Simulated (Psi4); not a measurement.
# B2PLYP/def2-TZVPD (density fitting, density fitting for correlation, sweep point 4) run of CH2N2 (cyanamide)

What is the energy change on altering one bond length of CH2N2 (cyanamide) at B2PLYP/def2-TZVPD (density fitting, density fitting for correlation, sweep point 4)? The job is set up through a Python script.

Program for the calculation: Psi4 1.11.

**What is known from experiment.**

The gas-phase rotational constants are averages over the 0⁺ and 0⁻ substates of the NH₂ inversion, in Watson's S reduction, with uncertainties of one standard deviation. For the main isotopolog, a refit of earlier rotational and far-infrared lines gives A = 308298.054 ± 0.066, B = 10121.20526 ± 0.00019 and C = 9866.29177 ± 0.00019 MHz, quoted in [1]. Millimetre and submillimetre spectra at room temperature, on samples of natural isotopic composition, give B = 9845.1117 and C = 9604.1886 MHz for H₂¹⁵NCN, and B = 9794.5453 and C = 9555.5977 MHz for H₂NC¹⁵N, all to better than 0.001 MHz [1]. For H₂N¹³CN, where the fit includes earlier lines, B = 10117.0787 ± 0.0009 and C = 9862.3493 ± 0.0011 MHz [1]. Substitution at carbon thus lowers B by only about 4 MHz, against 276 MHz at the amino nitrogen and 327 MHz at the nitrile nitrogen, as expected for a carbon atom close to the centre of mass. A is much less tightly fixed in the ¹⁵N species, at 307820 ± 24 MHz for H₂¹⁵NCN and 308329 ± 24 MHz for H₂NC¹⁵N [1]; the latter agrees with the main isotopolog within about 1.3 standard deviations.

The 0⁺ to 0⁻ tunneling splitting of the main isotopolog is 1486004.28 ± 0.18 MHz, or roughly 50 cm⁻¹, from the same refit [1]. Fits of the rotational spectra give 1460174 ± 120 MHz for H₂¹⁵NCN, 1486116 ± 120 MHz for H₂NC¹⁵N and 1486522 ± 66 MHz for H₂N¹³CN [1]. Among these three heavy-atom substitutions, only that at the amino nitrogen, which takes part directly in the inversion, changes the splitting by more than one per cent. A compiled inversion barrier of 2.03 kcal/mol, from microwave spectroscopy [5], is an old, model-dependent value; later work puts the barrier lower, near 1.4 kcal/mol.

The dipole component along a is 4.25 ± 0.02 D in the 0⁺ state, and that in 0⁻ is equal to it within the uncertainty; a c-type transition moment of 0.91 ± 0.02 D connects the two states (earlier measurements quoted in [1]). A compiled total dipole moment is 4.27 D, with a lower accuracy grade [4].

Compiled values put the first ionisation energy at 10.4 eV [2] and the proton affinity at 805.6 kJ/mol [3]. The zero-point energy of the added bond makes the proton affinity smaller than the bare electronic energy difference, by roughly 30 kJ/mol.

Sources

[1] "Laboratory spectroscopic study of the $^{15}$N isotopomers of cyanamide, H$_2$NCN, and a search for them toward IRAS 16293$-$2422 B" (2019, arXiv:1901.00421)
[2] a printed reference work, on gas-phase proton affinities and ionisation energies
[3] a printed reference work, on gas-phase proton affinities of small molecules
[4] a printed reference work, on gas-phase electric dipole moments of small molecules
[5] a printed reference work, on pyramidal nitrogen inversion barriers and tunneling splittings

The runs below aren't set against these values.

### 1 The molecule

The species is CH2N2 (5 atoms), meant as a singlet with charge 0. As SMILES, `N#CN`. The shape is that of a PBE0-D4/def2-TZVP optimisation.

Bond lengths: N1–C2 1.154 Å, C2–N3 1.335 Å, N3–H4 1.009 Å, N3–H5 1.009 Å. Angles: N1–C2–N3 177.4°, C2–N3–H4 115.2°, C2–N3–H5 115.2°, H4–N3–H5 113.6°.

### 2 The energy at B2PLYP/def2-TZVPD (density fitting, density fitting for correlation, sweep point 4)

File ch2n2.py:

```python
import psi4

psi4.set_memory('1600 MB')
psi4.set_num_threads(1)
psi4.core.set_output_file('psi4.out', False)

molecule = psi4.geometry("""
0 1
N      0.84623826    -2.40093484     2.54264540
C      0.40957924    -0.98980075     0.93796556
N     -0.01504222     0.59307165    -0.98014425
H     -1.70075351     0.38760173    -1.84558212
H      0.45999713     2.41006221    -0.65492238
units au
symmetry c1
""")

options = {'basis': 'def2-TZVPD', 'puream': True, 'scf_type': 'df', 'dft_radial_points': 99, 'dft_spherical_points': 590, 'num_frozen_docc': 3}
psi4.set_options(options)

energy_value, wavefunction = psi4.energy('b2plyp', return_wfn=True)
print('E =', round(energy_value, 9))
```

Launch:

```bash
$ python ch2n2.py
```

psi4.out:

```text
[...]
  Running in c1 symmetry.
[...]
  Nuclear repulsion =   59.596520266627017
[...]
  Multiplicity = 1
[...]
  Nalpha       = 11
  Nbeta        = 11
[...]
    Number of basis functions: 129
[...]
   @DF-RKS iter   1:  -148.36704632033323   -5.14458e-01   5.13816e-03 DIIS/ADIIS
[...]
   @DF-RKS iter   8:  -148.55382349959845   -1.87500e-07   7.53456e-07 DIIS
[...]
    Orbital Energies [Eh]
    ---------------------
    Doubly Occupied:
       1A    -14.906269     2A    -14.833007     3A    -10.685320
       4A     -1.106899     5A     -1.018383     6A     -0.692342
       7A     -0.647265     8A     -0.484367     9A     -0.446010
      10A     -0.394827    11A     -0.341130
[...]
  @DF-RKS Final Energy:  -148.55382349959845
   => Energetics <=
    Nuclear Repulsion Energy =             59.5965202666270173
    One-Electron Energy =                -318.3121668755429710
    Two-Electron Energy =                 119.7138854577494982
    DFT Exchange-Correlation Energy =      -9.5520623484319760
    Empirical Dispersion Energy =           0.0000000000000000
    VV10 Nonlocal Energy =                  0.0000000000000000
    Total Energy =                       -148.5538234995984510
[...]
 Multipole Moments:
 ------------------------------------------------------------------------------------
     Multipole            Electronic (a.u.)      Nuclear  (a.u.)        Total (a.u.)
 ------------------------------------------------------------------------------------
 L = 1.  Multiply by 2.5417464519 to convert [e a0] to [Debye]
 Dipole X            :          0.3396902           -0.9770188           -0.6373286
 Dipole Y            :         -0.8723656            2.1997462            1.3273805
 Dipole Z            :          0.8653366           -1.9634884           -1.0981518
 Magnitude           :                                                    1.8368626
[...]
```

Standard output:

```text
E = -148.734779894
```

Run time: 15 s. Hardware: 1 thread of Intel Xeon at 2.70GHz, shared host; peak memory 1.2 GiB.

### 3 The distorted shape

File ch2n2.py:

```python
import psi4

psi4.set_memory('1600 MB')
psi4.set_num_threads(1)
psi4.core.set_output_file('psi4.out', False)

molecule = psi4.geometry("""
N      1.06455265    -3.10645275     3.34492862
C      0.40957924    -0.98980075     0.93796556
N     -0.01504222     0.59307165    -0.98014425
H     -1.70075351     0.38760173    -1.84558212
H      0.45999713     2.41006221    -0.65492238
units au
symmetry c1
""")

psi4.set_options({
    'basis': 'def2-TZVPD',
    'puream': True,
    'scf_type': 'df',
    'dft_radial_points': 99,
    'dft_spherical_points': 590,
    'num_frozen_docc': 3,
})

e = psi4.energy('b2plyp', molecule=molecule)
print(f'total energy {e:.8f} hartree = {e * 27.211386:.5f} eV')
```

Launch:

```bash
$ python ch2n2.py
```

psi4.out:

```text
[...]
  Running in c1 symmetry.
[...]
  Nuclear repulsion =   50.845442403275072
[...]
  Multiplicity = 1
[...]
  Nalpha       = 11
  Nbeta        = 11
[...]
    Number of basis functions: 129
[...]
   @DF-RKS iter   1:  -148.03860718454476   -8.05683e-01   5.58001e-03 ADIIS/DIIS
[...]
   @DF-RKS iter  11:  -148.29037338361596   -1.65598e-07   9.97520e-07 DIIS
[...]
    Orbital Energies [Eh]
    ---------------------
    Doubly Occupied:
       1A    -14.946065     2A    -14.915724     3A    -10.772514
       4A     -1.129654     5A     -0.835758     6A     -0.734527
       7A     -0.673325     8A     -0.483206     9A     -0.445113
      10A     -0.291231    11A     -0.288564
[...]
  @DF-RKS Final Energy:  -148.29037338361596
   => Energetics <=
    Nuclear Repulsion Energy =             50.8454424032750723
    One-Electron Energy =                -300.4774899240724721
    Two-Electron Energy =                 110.7269898903608407
    DFT Exchange-Correlation Energy =      -9.3853157531793752
    Empirical Dispersion Energy =           0.0000000000000000
    VV10 Nonlocal Energy =                  0.0000000000000000
    Total Energy =                       -148.2903733836159574
[...]
 Multipole Moments:
 ------------------------------------------------------------------------------------
     Multipole            Electronic (a.u.)      Nuclear  (a.u.)        Total (a.u.)
 ------------------------------------------------------------------------------------
 L = 1.  Multiply by 2.5417464519 to convert [e a0] to [Debye]
 Dipole X            :          0.3346546           -1.0493111           -0.7146565
 Dipole Y            :         -0.7999562            2.4333704            1.6334142
 Dipole Z            :          0.7515178           -2.2291554           -1.4776376
 Magnitude           :                                                    2.3156400
[...]
```

On the terminal:

```text
total energy -148.51668589 hartree = -4041.34487 eV
```

Wall time 19 s (1 thread of Intel Xeon at 2.70GHz, shared host); peak memory 1.2 GiB.

### 4 What came out

At B2PLYP/def2-TZVPD (density fitting, density fitting for correlation, sweep point 4), 3 core orbitals frozen:

```
                                                         quantity          value
                                        first shape: total energy  -148.73478 Eh
                   first shape: HOMO energy (SCF part's orbitals)       -9.28 eV
                   first shape: LUMO energy (SCF part's orbitals)        0.22 eV
                 first shape: HOMO–LUMO gap (SCF part's orbitals)        9.50 eV
                                    distorted shape: total energy  -148.51669 Eh
               distorted shape: HOMO energy (SCF part's orbitals)       -7.85 eV
               distorted shape: LUMO energy (SCF part's orbitals)       -1.05 eV
             distorted shape: HOMO–LUMO gap (SCF part's orbitals)        6.80 eV
energy change with the N1–C2 bond stretched from 1.154 to 1.731 Å       5.935 eV
```

**Reading.** With the N1–C2 bond stretched from 1.154 to 1.731 Å the energy rises by 5.93 eV (137 kcal/mol). The first shape isn't relaxed at this level, so the change isn't measured from a minimum.
